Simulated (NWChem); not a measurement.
# SO3 (sulfur trioxide): MP2/6-311+G(d,p)

What is the energy change on altering one bond length of SO3 (sulfur trioxide) at MP2/6-311+G**? 

The calculation is run with NWChem 7.3.0.

1 further run of the same task is left out (set aside as unsound or not needed). Runs told in other sessions of the task aren't counted.

**Experimental background.**

Sulfur trioxide, SO₃, free molecule

The free SO₃ molecule is planar with D₃h symmetry, its three equivalent S–O bonds having strong multiple-bond character and a length of 1.4198 Å from infrared spectroscopy, a compiled value [8]. Removing one oxygen atom to leave SO₂ takes 342.7 kJ/mol in a reference compilation [7]. A static well depth exceeds the zero-kelvin dissociation energy by roughly 14 kJ/mol, the zero-point energy lost when the bond breaks.

For formation of the gas from the elements, reference works give enthalpies of −94.6 kcal/mol at 298.16 K [1], −94.39 kcal/mol at 298.15 K [2] and −395.4 kJ/mol [3]; these agree to within about 1 kJ/mol. The compiled standard molar entropy of the gas is 256.65 J/(mol K) at 298.15 K [4].

The electrons are firmly held, with a compiled first ionisation energy of 12.82 eV [6]. The oxygen atoms are only weakly basic: the compiled proton affinity is 588.3 kJ/mol [5], well below that of water.

The asymmetric stretch ν₃ is represented by an infrared band at 1396 cm⁻¹, assigned to SO₃ in an SO₂-containing mixed ice irradiated with soft X-rays at 50 K [9]. The same table also lists the band for unirradiated ice at 90 K [9], which makes its assignment to an irradiation product uncertain. It belongs in any case to a molecule in ice, and is a poor reference for the free molecule.

Sources

[1] a printed reference work, on thermodynamic properties and molecular dipole moments tables
[2] a printed reference work, on heats and free energies of formation of compounds
[3] a printed reference work, on standard thermodynamic properties of inorganic and organic substances
[4] a printed reference work, on thermochemical data of inorganic oxides and sulfates
[5] a printed reference work, on gas-phase proton affinities of small molecules
[6] a printed reference work, on ionisation energies of gas-phase atoms and small molecules
[7] a printed reference work, on melting points, boiling points and bond dissociation energies
[8] a printed reference work, on gas-phase molecular structures of inorganic molecules
[9] "The effect of broadband soft X-rays in SO2-containing ices: Implication on the photochemistry of ices towards young stellar objects" (2015, arXiv:1509.00237)

This is context; the session makes no direct comparison.

## (1) Starting point

SO3: 4 atoms, total charge 0, spin state singlet. SMILES: `O=S(=O)=O`. Geometry: relaxed at PBE0-D4/def2-TZVP.

Bond lengths: O1–S2 1.419 Å, S2–O3 1.419 Å, S2–O4 1.419 Å. Angles: O1–S2–O3 120.0°, O1–S2–O4 120.0°, O3–S2–O4 120.0°.

## (2) Energy and gradient at MP2/6-311+G(d,p)

o3s.nw reads:

```
start o3s
memory 2200 mb
geometry units angstroms noautosym nocenter noautoz
  O    -1.121570   -0.684610    0.536720
  S     0.000010   -0.000030   -0.000040
  O     1.308940   -0.327680    0.440460
  O    -0.187380    1.012320   -0.977150
end
basis "ao basis" spherical bse
  * library 6-311+G**
end
scf
  nopen 0
  rhf
  thresh 1e-08
  maxiter 80
end
mp2
  freeze core 8
  tight
end
task mp2 gradient
```

The run is started by

```bash
nwchem o3s.nw > o3s.out
```

Output:

```text
[...]
  functions       =    96
[...]
  wavefunction    = RHF
[...]
         Total SCF energy =   -622.057570189288
      One-electron energy =  -1223.049071532796
      Two-electron energy =    416.502533621772
 Nuclear repulsion energy =    184.488967721736
        Time for solution =     21.0s
[...]
          Total MP2 energy          -622.808761879450
[...]
                         mp2 ENERGY GRADIENTS
    atom               coordinates                        gradient
                 x          y          z           x          y          z
   1 O      -2.119460  -1.293725   1.014254    0.030448   0.018588  -0.014567
   2 S       0.000019  -0.000057  -0.000076    0.000009  -0.000011  -0.000006
   3 O       2.473538  -0.619225   0.832349   -0.035540   0.008897  -0.011953
   4 O      -0.354097   1.913007  -1.846546    0.005082  -0.027474   0.026526
[...]
```

Wall time 56 s (1 thread of Intel Xeon Platinum 8259CL at 2.50GHz (Skylake/Cascade Lake), shared host); peak memory 0.31 GiB.

## (3) The distorted shape: a single-point energy at MP2/6-311+G(d,p)

job.xyz reads:

```xyz
4
O3S energy
O     -2.467478    -1.506113     1.180838
S      0.000010    -0.000030    -0.000040
O      1.308940    -0.327680     0.440460
O     -0.187380     1.012320    -0.977150
```

run.py reads:

```python
from ase.io import read
from ase.calculators.nwchem import NWChem

system = read('job.xyz')

calc = NWChem(
    label='job',
    theory='mp2',
    memory='2200 mb',
    basis='6-311+G**',
    basispar='spherical bse',
    scf={'nopen': '0', 'rhf': None, 'thresh': '1e-08', 'maxiter': '80'},
    mp2={'freeze': 'core 8', 'tight': None},
    task='energy',
)
system.calc = calc

e = system.get_potential_energy()
print(f"E = {e:.6f} eV")
```

The run is started by

```bash
export ASE_NWCHEM_COMMAND="nwchem PREFIX.nwi > PREFIX.nwo"
python run.py
```

Output:

```text
E = -16941.770679 eV
```

The calculator wrote job.nwi:

```
title "job"

permanent_dir job

scratch_dir job

start job

geometry units angstrom nocenter noautosym noautoz
  O  -2.4674779999999998e+00 -1.5061130000000000e+00 1.1808380000000001e+00
  S  1.0000000000000001e-05 -3.0000000000000001e-05 -4.0000000000000003e-05
  O  1.3089400000000000e+00 -3.2768000000000003e-01 4.4046000000000002e-01
  O  -1.8737999999999999e-01 1.0123200000000001e+00 -9.7714999999999996e-01
end

memory 2200 mb

basis spherical bse noprint
   * library 6-311+G**
end

scf
  nopen 0
  rhf
  thresh 1e-08
  maxiter 80
end
mp2
  freeze core 8
  tight
end

task mp2 energy
```

job.nwo, shortened:

```text
[...]
         Total SCF energy =   -621.911223381823
      One-electron energy =  -1151.327996607679
      Two-electron energy =    381.679161281160
 Nuclear repulsion energy =    147.737611944697
[... 3 lines left out ...]
             Final eigenvalues
[... 34 lines left out ...]
                       ROHF Final Molecular Orbital Analysis
[...]
  Basis functions       =     96
[...]
          Total MP2 energy          -622.598593987869
[...]
```

It took 83 s on 1 thread of Intel Xeon Platinum 8259CL at 2.50GHz (Skylake/Cascade Lake), shared host; peak memory 0.25 GiB.

## (4) What came out

Level: MP2/6-311+G**, 8 core orbitals frozen.

| quantity | value |
| --- | --- |
| first shape: total energy | -622.80876 Eh |
| first shape: dipole moment (of the density that the program reports) | 0.00 D |
| first shape: HOMO energy (Hartree–Fock orbitals) | -14.70 eV |
| first shape: LUMO energy (Hartree–Fock orbitals) | 0.56 eV |
| first shape: HOMO–LUMO gap (Hartree–Fock orbitals) | 15.26 eV |
| first shape: correlation energy (8 core orbitals frozen) | -751.2 mEh |
| first shape: largest force on an atom | 1.982 eV/Å |
| distorted shape: total energy | -622.59859 Eh |
| distorted shape: HOMO energy (Hartree–Fock orbitals) | -13.74 eV |
| distorted shape: LUMO energy (Hartree–Fock orbitals) | -1.02 eV |
| distorted shape: HOMO–LUMO gap (Hartree–Fock orbitals) | 12.71 eV |
| distorted shape: correlation energy (8 core orbitals frozen) | -687.4 mEh |
| energy change with the O1–S2 bond stretched from 1.419 to 3.123 Å | 5.719 eV |

**Reading.** With the O1–S2 bond stretched from 1.419 to 3.123 Å the energy rises by 5.72 eV (132 kcal/mol). The first shape isn't relaxed at this level, so the change isn't measured from a minimum. A restricted reference can't describe the breaking bond well at this length. The largest force (first shape) is 1.98 eV/Å: the shape isn't a stationary point for this species at this level. Mulliken charges (first shape) run from -0.27 on O1 to +0.81 on S2; in a basis this large or diffuse they mean little. Mulliken charges (distorted shape) of the mean-field density run from -0.35 on O3 to +0.71 on S2; in a basis this large or diffuse they mean little.
